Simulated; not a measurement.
# CaSe: spectra, masses and deformation potentials

What do the bands imply for light and for carriers? Levels are solved on a fine mesh after the ground state. Runs: cell and atoms relaxed (PAW); reference run (PAW); unstrained (PAW); all lengths changed by -0.5 % (PAW); all lengths changed by +0.5 % (PAW); z strained by -0.5 %, x and y held (PAW); z strained by +0.5 %, x and y held (PAW); equal xy, yz and zx engineering shears of -0.5 % (PAW); equal xy, yz and zx engineering shears of +0.5 % (PAW); atom 1 moved by (0.010, 0.010, 0.010) Å (PAW); atom 1 moved by (-0.010, -0.010, -0.010) Å (PAW).

The COD entry's cell or inner coordinates are ideal or old and differ from later refinements, so a difference from it is no clean test against experiment.

Method: DFT r²SCAN, frozen-core PAW, scalar-relativistic unless said.

**What was measured.**

A printed reference work, monograph, original work of 1988 reports, for a bulk crystal of CaSe at 2 K: band gap 3.85 eV (indirect).

The results are compared with them further down.

### 1 The structure to begin with

Symmetry: Fm-3m, No. 225, cubic system. Conventional cell: a = 5.912 Å, b = 5.912 Å, c = 5.912 Å, α = 90.00°, β = 90.00°, γ = 90.00°. Ca (site symmetry m-3m) has 6 Se at 2.96 Å as nearest neighbours. Se (site symmetry m-3m) has 6 Ca at 2.96 Å as nearest neighbours.

Structure file:

```cif
data_structure
_symmetry_space_group_name_H-M 'P 1'
_symmetry_Int_Tables_number 1
_cell_length_a 4.1804
_cell_length_b 4.1804
_cell_length_c 4.1804
_cell_angle_alpha 60.000
_cell_angle_beta 60.000
_cell_angle_gamma 60.000
_cell_volume 51.66
loop_
_atom_site_label
_atom_site_type_symbol
_atom_site_fract_x
_atom_site_fract_y
_atom_site_fract_z
_atom_site_occupancy
Ca1 Ca 0.00000 0.00000 0.00000 1
Se1 Se 0.50000 0.50000 0.50000 1
```

Cartesian axes are those of the input's lattice vectors. The structure goes back to a database entry.

### 2 Cell and atoms relaxed, PAW

The input, input.yaml:

```yaml
crystal:
  lattice:
    - [0.0, 2.956, 2.956]
    - [2.956, 0.0, 2.956]
    - [2.956, 2.956, 0.0]
  atoms:
    - { symbol: Ca, position: [0.0, 0.0, 0.0] }
    - { symbol: Se, position: [0.5, 0.5, 0.5] }
kpoints:
  mp_grid: { grid: [10, 10, 10] }
scf:
  occupations: { method: fermi_dirac, width: 0.08 }
hamiltonian:
  xc: r2scan
  pseudopotentials: { kind: paw }
relax:
  f_tol: 0.002
  max_steps: 80
  cell: {}
output:
  forces: true
  stress: true
```

The run is started by

```console
$ dft run input.yaml --threads 1 --pin off --max-ram 3072MiB --backend cpu --events-out ev --progress --plain --runs-dir out
```

The log of the run:

```text
Engine: dft
Pseudopotentials: kind: paw
Pseudopotential: Ca, paw, valence charge 10, recommended cutoff 500 eV (meta_gga), Ca.paw
Pseudopotential: Se, paw, valence charge 16, recommended cutoff 500 eV (meta_gga), Se.paw
Functional definition: r2SCAN
  parameter k0 = 0.174
  parameter k1 = 0.065
  parameter a1 = 4.9479
  exchange = r2scan_x(k0 = k0, k1 = k1, a1 = a1)
  correlation = r2scan_c
Crystal: 2 atoms, lattice volume = 51.659 Å³
Basis set: ecut = 500 eV, 1363 PW (Γ), exchange–correlation on 128×128×128 points (64 copies of the dense FFT grid, shifted against one another)
Bands: 17, of which v1, the nominal top of the filled ones, is band 13 counted from 1 (12 counted from 0)
Symmetry: 48 space group operations
Space group: Fm-3m (ITA 225), of the structure as read, at distance tolerance 3.7e-5 Å
k-points: 47 of 1000
Non-local potential: Ca, projectors of the file, l = 0: 3, l = 1: 2, l = 2: 2
Non-local potential: Se, projectors of the file, l = 0: 2, l = 1: 2, l = 2: 3, l = 3: 1
PAW form: soft (Blöchl's): semilocal exchange-correlation on the pseudo side does not see the compensation charge
PAW frozen core: Ca, regenerated for the run's functional (the file was generated under x = pbe(κ = 0.804, μ = 0.2195149727645171), c = pbe(β = 0.06672455060314922))
PAW frozen core: Se, regenerated for the run's functional (the file was generated under x = pbe(κ = 0.804, μ = 0.2195149727645171), c = pbe(β = 0.06672455060314922))
PAW one-centre angular grid: Ca, 302 points (default); XC on 160 Gauss nodes
PAW one-centre angular grid: Se, 590 points (default); XC on 160 Gauss nodes
Initial density: superposition of atomic densities (neutral atoms: chi_scale 0, normalization atom), corrected by the library's trained network
Initial wavefunctions: pseudopotential atomic-orbital guess
Functional: x = r2scan, c = r2scan; τ floored in thin density (d = 2e-4 eV/Å³)
SCF iter   1: F=—  HF=-7304.410902 eV  |F-HF|=—  |Δ(HF+E_count)|=         —  Δρ=5.73e-3  dr2=2.57e-2  dr2_τ=9.24e-3  ethr=1.77e-3  ⟨swp⟩=6.6  Hψ=4654  notcnv=0
preconditioner: auto → none  [insulator: Δε(μ)=2.614 eV  Ē_g=9.792 eV  σ=0.080 eV  W_gap=1.00  n_scr=14 (ndim 8)  ℏωp=14.6 eV  f_vac=0.000  D(μ)=0.00/eV (n_scr^D=0)  ε∞_Penn≈3.2]
SCF iter   2: F=—  HF=-7304.447827 eV  |F-HF|=—  |Δ(HF+E_count)|=   3.69e-2  Δρ=1.84e-3  dr2=9.72e-4  dr2_τ=4.20e-4  ethr=9.87e-5  ⟨swp⟩=2.9  Hψ=1965  notcnv=0
SCF iter   3: F=—  HF=-7304.447891 eV  |F-HF|=—  |Δ(HF+E_count)|=   6.47e-5  Δρ=8.79e-4  dr2=1.90e-4  dr2_τ=1.76e-5  ethr=3.74e-6  ⟨swp⟩=2.0  Hψ=1410  notcnv=0
SCF iter   4: F=—  HF=-7304.447998 eV  |F-HF|=—  |Δ(HF+E_count)|=   1.07e-4  Δρ=2.77e-4  dr2=2.05e-5  dr2_τ=4.01e-6  ethr=7.33e-7  ⟨swp⟩=2.0  Hψ=1175  notcnv=0
SCF iter   5: F=—  HF=-7304.448001 eV  |F-HF|=—  |Δ(HF+E_count)|=   2.93e-6  Δρ=4.04e-5  dr2=4.83e-7  dr2_τ=4.10e-8  ethr=7.87e-8  ⟨swp⟩=2.5  Hψ=1469  notcnv=0
SCF iter   6: F=-7304.448001 eV  HF=-7304.448001 eV  |F-HF|=1.23e-8  |Δ(HF+E_count)|=   3.23e-8  Δρ=5.41e-6  dr2=1.41e-8  dr2_τ=1.36e-9  ethr=3.85e-10  ⟨swp⟩=4.5  Hψ=2621  notcnv=0
SCF 1 converged in 6 iterations: F = -7304.448001 eV  dr2 = 1.41e-8
relax step   1: F+E_penalty+E_count = -7304.44800087 eV  Δ(F+E_penalty+E_count) = +0.000e0 eV  max|allowed force component| = 1.367e-29 eV/Å  Δτ_max = 0.0000 Å  P = +0.609 GPa  Ω = 51.659 Å³  (6 SCF iters, dr2 threshold 1.00e-7 eV, accepted)
Crystal: 2 atoms, lattice volume = 52.524 Å³
Initial density: handed on by an earlier stage of this run
Initial wavefunctions: those handed on with the density
iter 1 solved again at ethr=2.24e-6 eV; its pass at ethr=3.10e-3 eV (dr2=5.82e-4 eV) is discarded
SCF iter   1: F=—  HF=-7304.445365 eV  |F-HF|=—  |Δ(HF+E_count)|=         —  Δρ=7.46e-4  dr2=6.18e-4  dr2_τ=2.31e-3  ethr=2.24e-6  ⟨swp⟩=2.0  Hψ=4811  notcnv=0
automatic band count: iteration 1 solves 16 bands in place of 17: the levels show a gap, and the empty bands left out lie too high to hold charge; the band table lists the bands solved (type scf.n_extra_bands for more)
preconditioner: auto → none  [insulator: Δε(μ)=2.554 eV  Ē_g=9.294 eV  σ=0.080 eV  W_gap=1.00  n_scr=14 (ndim 8)  ℏωp=14.5 eV  f_vac=0.005  D(μ)=0.00/eV (n_scr^D=0)  ε∞_Penn≈3.4]
SCF iter   2: F=—  HF=-7304.448827 eV  |F-HF|=—  |Δ(HF+E_count)|=   3.46e-3  Δρ=2.78e-4  dr2=4.81e-5  dr2_τ=7.84e-6  ethr=2.24e-6  ⟨swp⟩=2.0  Hψ=1193  notcnv=0
SCF iter   3: F=—  HF=-7304.448823 eV  |F-HF|=—  |Δ(HF+E_count)|=   4.61e-6  Δρ=1.40e-4  dr2=8.89e-6  dr2_τ=6.71e-7  ethr=1.85e-7  ⟨swp⟩=2.0  Hψ=1362  notcnv=0
SCF iter   4: F=—  HF=-7304.448825 eV  |F-HF|=—  |Δ(HF+E_count)|=   2.16e-6  Δρ=2.41e-5  dr2=3.21e-7  dr2_τ=4.31e-8  ethr=3.42e-8  ⟨swp⟩=3.0  Hψ=1363  notcnv=0
SCF iter   5: F=-7304.448825 eV  HF=-7304.448825 eV  |F-HF|=6.05e-9  |Δ(HF+E_count)|=   5.71e-8  Δρ=5.51e-6  dr2=6.33e-9  dr2_τ=2.58e-9  ethr=7.69e-10  ⟨swp⟩=4.0  Hψ=2627  notcnv=0
SCF 2 converged in 5 iterations: F = -7304.448825 eV  dr2 = 6.33e-9
relax step   2: F+E_penalty+E_count = -7304.44882501 eV  Δ(F+E_penalty+E_count) = -8.241e-4 eV  max|allowed force component| = 8.447e-30 eV/Å  Δτ_max = 0.0000 Å  P = -0.267 GPa  Ω = 52.524 Å³  energy of the carried Pulay correction = -6.762e-5 eV  (5 SCF iters, dr2 threshold 2.00e-7 eV, accepted)
Crystal: 2 atoms, lattice volume = 52.258 Å³
iter 1 solved again at ethr=2.44e-7 eV; its pass at ethr=3.10e-3 eV (dr2=6.34e-5 eV) is discarded
SCF iter   1: F=—  HF=-7304.448755 eV  |F-HF|=—  |Δ(HF+E_count)|=         —  Δρ=2.24e-4  dr2=5.63e-5  dr2_τ=2.15e-4  ethr=2.44e-7  ⟨swp⟩=2.0  Hψ=4847  notcnv=0
automatic band count: iteration 1 solves 16 bands in place of 17: the levels show a gap, and the empty bands left out lie too high to hold charge; the band table lists the bands solved (type scf.n_extra_bands for more)
preconditioner: auto → none  [insulator: Δε(μ)=2.509 eV  Ē_g=9.283 eV  σ=0.080 eV  W_gap=1.00  n_scr=14 (ndim 8)  ℏωp=14.5 eV  f_vac=0.002  D(μ)=0.00/eV (n_scr^D=0)  ε∞_Penn≈3.4]
SCF iter   2: F=—  HF=-7304.449072 eV  |F-HF|=—  |Δ(HF+E_count)|=   3.18e-4  Δρ=8.56e-5  dr2=4.33e-6  dr2_τ=7.68e-7  ethr=2.16e-7  ⟨swp⟩=2.0  Hψ=1128  notcnv=0
SCF iter   3: F=—  HF=-7304.449072 eV  |F-HF|=—  |Δ(HF+E_count)|=   4.77e-7  Δρ=4.29e-5  dr2=8.12e-7  dr2_τ=6.36e-8  ethr=1.67e-8  ⟨swp⟩=2.0  Hψ=1356  notcnv=0
SCF iter   4: F=-7304.449072 eV  HF=-7304.449072 eV  |F-HF|=1.15e-8  |Δ(HF+E_count)|=   1.73e-7  Δρ=7.02e-6  dr2=2.82e-8  dr2_τ=3.65e-9  ethr=6.83e-10  ⟨swp⟩=4.0  Hψ=2354  notcnv=0
SCF 3 converged in 4 iterations: F = -7304.449072 eV  dr2 = 2.82e-8
relax step   3: F+E_penalty+E_count = -7304.44907218 eV  Δ(F+E_penalty+E_count) = -2.472e-4 eV  max|allowed force component| = 2.393e-29 eV/Å  Δτ_max = 0.0000 Å  P = -0.005 GPa  Ω = 52.258 Å³  energy of the carried Pulay correction = -4.692e-5 eV  (4 SCF iters, dr2 threshold 1.78e-7 eV, accepted)
Initial wavefunctions: pseudopotential atomic-orbital guess (no wavefunctions were taken with the density)
iter 1 solved again at ethr=9.39e-8 eV; its pass at ethr=3.10e-3 eV (dr2=2.44e-5 eV) is discarded
SCF iter   1: F=—  HF=-7304.449099 eV  |F-HF|=—  |Δ(HF+E_count)|=         —  Δρ=6.15e-5  dr2=5.42e-8  dr2_τ=3.78e-8  ethr=9.39e-8  ⟨swp⟩=3.0  Hψ=6929  notcnv=0
preconditioner: auto → none  [insulator: Δε(μ)=2.517 eV  Ē_g=9.541 eV  σ=0.080 eV  W_gap=1.00  n_scr=14 (ndim 8)  ℏωp=14.5 eV  f_vac=0.002  D(μ)=0.00/eV (n_scr^D=0)  ε∞_Penn≈3.3]
SCF iter   2: F=—  HF=-7304.449118 eV  |F-HF|=—  |Δ(HF+E_count)|=   1.97e-5  Δρ=3.08e-5  dr2=1.44e-8  dr2_τ=1.60e-7  ethr=2.08e-10  ⟨swp⟩=2.1  Hψ=1416  notcnv=0
SCF iter   3: F=—  HF=-7304.449125 eV  |F-HF|=—  |Δ(HF+E_count)|=   6.61e-6  Δρ=6.94e-6  dr2=3.06e-9  dr2_τ=7.80e-9  ethr=5.54e-11  ⟨swp⟩=2.4  Hψ=1192  notcnv=0
SCF iter   4: F=—  HF=-7304.449125 eV  |F-HF|=—  |Δ(HF+E_count)|=   3.75e-7  Δρ=1.11e-6  dr2=1.08e-10  dr2_τ=1.55e-10  ethr=1.18e-11  ⟨swp⟩=2.0  Hψ=1385  notcnv=0
SCF iter   5: F=-7304.449125 eV  HF=-7304.449125 eV  |F-HF|=1.29e-10  |Δ(HF+E_count)|=   4.42e-9  Δρ=2.10e-7  dr2=4.67e-12  dr2_τ=4.40e-12  ethr=1.00e-12  ⟨swp⟩=5.6  Hψ=3097  notcnv=0
SCF 4 converged in 5 iterations: F = -7304.449125 eV  dr2 = 4.67e-12
relax step   4: F+E_penalty+E_count = -7304.44912517 eV  Δ(F+E_penalty+E_count) = -5.299e-5 eV  max|allowed force component| = 1.841e-29 eV/Å  Δτ_max = 0.0000 Å  P = -0.004 GPa  Ω = 52.258 Å³  stress off target by 4.33e-3 GPa  SCF on the basis re-selected at this cell (its energy is not comparable with the rows above)  (5 SCF iters)
basis re-selected at this cell: Δ(F+E_penalty+E_count) = -5.299e-5 eV, ΔP = +0.000 GPa vs the last step (what re-selecting the basis moved, of the pressure what is left beyond the Pulay correction that the steps carried, after the strain that the cell walked since its last selection, with what the two solves' SCF thresholds leave and, on support functions, any second-order correction that the steps lacked; it is no measure of the basis error at this ecutwfc). This SCF's stress stands 4.33e-3 GPa from its target on what of the cell is left free (relax.cell.stress_tol is 5.00e-2 GPa) and its largest allowed force component is 1.84e-29 eV/Å (relax.f_tol is 2.00e-3 eV/Å): within both
SCF converged after 5 iterations
Free energy (F): -7304.449125 eV
Harris-Foulkes:  -7304.449125 eV  (|F-HF|=1.29e-10)
Internal energy: -7304.449125 eV  (E = F + TS)
E sigma→0 (E₀):  -7304.449125 eV
Fermi energy:    7.978574 eV
--- Per-component energies (eV) ---
  E_band       = -534.947051
  E_kinetic    = 398.440284
  E_local      = -3216.881670  (includes V_loc(G=0)·N_el)
  E_nonlocal   = -533.372595
  E_hartree    = 1477.545532
  E_xc         = -236.841127
  E_vxc        = -301.807764  (∫ρ·V_xc dr)
  E_paw        = -2788.172011  (= ΣΔE_a)
  E_vpaw       = 146.804139  (= ΣTr[D̂ρ^β])
  E_aug_tail   = -0.000208  (compensation charges beyond the density's cutoff)
  E_vtau       = 16.779687  (kinetic-family band-sum trace: ∫τ·v_τ [+ j·A + Jᵃ·Aᵃ] dr)
  E_ewald      = -2403.181893
  E_core_change = -1.985436  (= ΣΔE_core)
  E_smearing   = -0.000000  (= −TS)
  E_closure    = 0.000000  (closes the sum)
  Σ components = -7304.449125   (vs F -7304.449125, Δ=0.00e0)
--- Forces (eV/Å), atoms counted from 1 ---
  atom   1  Ca    -0.00000000     0.00000000     0.00000000
  atom   2  Se     0.00000000    -0.00000000    -0.00000000
  max |Σ_I F_I| component: 3.47e-29 eV/Å
--- Stress (GPa, compression-positive) ---
       -0.004327      -0.000000      -0.000000
       -0.000000      -0.004327      -0.000000
       -0.000000      -0.000000      -0.004327
  P = ⅓ Tr σ = -0.0043 GPa (-0.043 kbar)
--- Relaxed structure (3 steps of the walk, 3 accepted, 1 SCFs on fresh bases) ---
  F+E_penalty+E_count = -7304.44912517 eV   max|allowed force component| = 1.841e-29 eV/Å   (the final SCF, on the basis selected at the relaxed cell)
  cell:  # Å, volume = 52.2576 Å³
    - [1.7829078460895773e-34, 2.9673808576267917, 2.9673808576267917]
    - [2.9673808576267917, -4.076769991740352e-34, 2.9673808576267917]
    - [2.9673808576267917, 2.9673808576267917, -5.604909236185149e-34]
  atoms:
    - { symbol: Ca, position: [-5.2597672350463394e-36, 3.902407948575705e-36, 6.617126521508796e-36] }
    - { symbol: Se, position: [0.49999999999999994, 0.49999999999999994, 0.49999999999999994] }
```

Wall time 16 s (1 thread of Arm Neoverse V2, shared host); peak memory 0.49 GiB.

Step by step:

| step | energy from step 1 (eV/cell) | largest force component (eV/Å) | pressure (GPa) | volume (Å³) |
| --- | --- | --- | --- | --- |
| 1 | 0.0000 | 0.0000 | 0.61 | 51.66 |
| 2 | -0.0008 | 0.0000 | -0.27 | 52.52 |
| 3 | -0.0011 | 0.0000 | 0.00 | 52.26 |
| 4 | -0.0011 | 0.0000 | 0.00 | 52.26 |

Step 1 is the start. Step 4 repeats the geometry before on a plane-wave basis chosen anew for that cell, so the energy can jump there without any move; the table keeps such jumps.

| input's cell | before | after | change |
| --- | --- | --- | --- |
| a (Å) | 4.180 | 4.197 | +0.4 % |
| b (Å) | 4.180 | 4.197 | +0.4 % |
| c (Å) | 4.180 | 4.197 | +0.4 % |
| volume (Å³/atom) | 25.83 | 26.13 | +1.2 % |

(Continued in part 2 of 3.)
